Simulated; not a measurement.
# HF/def2-SVP run of CH3F (fluoromethane)

Wanted: a short trajectory of CH3F (fluoromethane). 

Program for the calculation: unnamed code.

### 1 The system as given

The species is CH3F (5 atoms), meant as a singlet with charge 0. As SMILES, `CF`. The shape is that of a PBE0-D4/def2-TZVP optimisation. The run starts from this shape.

Bond lengths: C1–F2 1.376 Å, C1–H3 1.092 Å, C1–H4 1.092 Å, C1–H5 1.092 Å. Angles: F2–C1–H3 109.1°, F2–C1–H4 109.1°, F2–C1–H5 109.1°, H3–C1–H4 109.9°, H3–C1–H5 109.9°, H4–C1–H5 109.9°.

### 2 A short trajectory at HF/def2-SVP

Contents of run.yaml:

```yaml
crystal:
  periodic: [false, false, false]
  atoms:
    - {symbol: C, position_ang: [-0.050700, 0.032900, 0.007800]}
    - {symbol: F, position_ang: [1.094100, -0.710500, -0.168600]}
    - {symbol: H, position_ang: [-0.918700, -0.626900, -0.058000]}
    - {symbol: H, position_ang: [-0.104800, 0.796000, -0.772000]}
    - {symbol: H, position_ang: [-0.019800, 0.508500, 0.990700]}
basis:
  gaussian:
    orbitals: def2-SVP
hamiltonian:
  xc: hf
total_charge: 0
md:
  timestep: 0.25 fs
  n_steps: 80
  ensemble: nve
  temperature: 100
  initial_velocities: maxwell_boltzmann
  seed: 486
```

Launch:

```
dft run run.yaml --threads 1 --pin off --max-ram 2610MiB --events-out events.jsonl --progress --plain --runs-dir runs
```

What values should one expect? Wanted: potential energy of the last frame.

**Answer.** As computed:

At HF/def2-SVP:

```
                          quantity          value
potential energy of the last frame  -138.92928 Eh
```

What this shows: The run spans only 20 fs, so it is not equilibrated: the temperature averages 63 K over its second half, against 100 K at the start, as kinetic energy flows into the vibrations of a start near a minimum.

**Sources of the measured values.**

The species is fluoromethane, a symmetric top of C₃ᵥ symmetry, and most of the values are compiled ones from reference works. The compiled geometry has a C–F bond of 1.383 Å, a C–H bond of 1.100 Å and an H–C–H angle of 110.6° [6]; a rounded C–F length of 139 pm is also tabulated [10]. Hard X-ray diffraction on the fluid near and above its critical point gave a C–F distance of 1.416 ± 0.008 Å, independent of density [9]. This distance, called an equilibrium one in the source, comes from a Debye-equation fit with a separate displacement parameter [9]. It exceeds the compiled 1.383 Å by 0.033 Å, about four times its stated uncertainty, and is unusually long for this molecule, so it is a poor reference for the free-molecule geometry. The rotational constant B, perpendicular to the symmetry axis, is 25536.12 MHz [8]. An older microwave value of 0.851204 cm⁻¹ [7] is about 0.07% lower on conversion; the former is preferred because it matches the well-established ground-state constant.

The C–F stretch ν₃ of the isolated monomer lies at 1048.6 cm⁻¹ in the infrared [13]. An older compiled value puts the CH₃ deformation ν₂ at 1468 cm⁻¹ [14], but this figure is closer to the degenerate deformation ν₅, which lies slightly above ν₂, so the assignment is doubtful. The electric dipole moment is given as 6.19 × 10⁻³⁰ C m [1], 1.85 D [2] and 1.858 D [3], which agree to within 0.01 D. The mean static polarisability, from the dielectric constant, is 3.30 × 10⁻⁴⁰ C² m² J⁻¹ [1].

Photoelectron spectroscopy gives an adiabatic ionisation energy of 12.54 eV and a vertical one of 13.05 eV for the 2e orbital [4]; another compilation has 12.47 eV for the first ionisation energy [5]. The vertical value is the one to set beside a calculation at the fixed geometry of the neutral molecule. Core-level binding energies from X-ray photoelectron spectroscopy are 293.6 ± 0.2 eV for C 1s and 692.4 ± 0.2 eV for F 1s [11]. The proton affinity is 598.9 kJ/mol [12], and the C–F bond strength, for dissociation into CH₃ and F, is 460 kJ/mol [10]. Relative to a static calculation, anharmonicity lowers the C–F stretch by roughly 20–30 cm⁻¹, zero-point energy lowers the bond strength by roughly 25 kJ/mol, and the dielectric polarisability includes a positive vibrational part beyond the electronic one.

The compiled ¹H NMR shifts of the methyl protons are 4.26 ppm [18], 4.3 ppm [17] and 4.5 ppm [16], and the geminal ²J(H–H) coupling is −9.6 Hz [15]; these are suited only to coarse comparison.

Sources

[1] a printed reference work, on molecular polarisabilities and hyperpolarisabilities of small molecules
[2] a printed reference work, on gas-phase electric dipole moments of small molecules
[3] a printed reference work, on permittivity and dipole moments of gases
[4] a printed reference work, on ionization energies of small gas-phase molecules
[5] a printed reference work, on gas-phase proton affinities and ionisation energies
[6] a printed reference work, on calculated and experimental geometries of small molecules
[7] a printed reference work, on microwave rotational spectroscopy of symmetric top molecules
[8] a printed reference work, on rotational energy levels of symmetric rotor molecules
[9] "The structure of fluid trifluoromethane and methylfluoride" (2000, arXiv:cond-mat/0006157)
[10] a printed reference work, on naming, properties and preparation of alkyl halides
[11] a printed reference work, on core-level binding energies of small gas molecules
[12] a printed reference work, on gas-phase proton affinities of small molecules
[13] a printed reference work, on infrared predissociation spectroscopy of size-selected molecular clusters
[14] a printed reference work, on photoelectron spectra of fluoromethanes and halogenated ethane
[15] a printed reference work, on geminal proton coupling constants in NMR spectroscopy
[16] a printed reference work, on proton NMR chemical shifts of organic groups
[17] a printed reference work, on proton NMR shifts, units and azeotrope tables
[18] a printed reference work, on proton NMR chemical shifts and substituent effects

Run time: the run behind this (5 atoms in its input) took 31 s of wall time on one thread of Arm Neoverse N1. The host was shared with other jobs. The program was a development build.
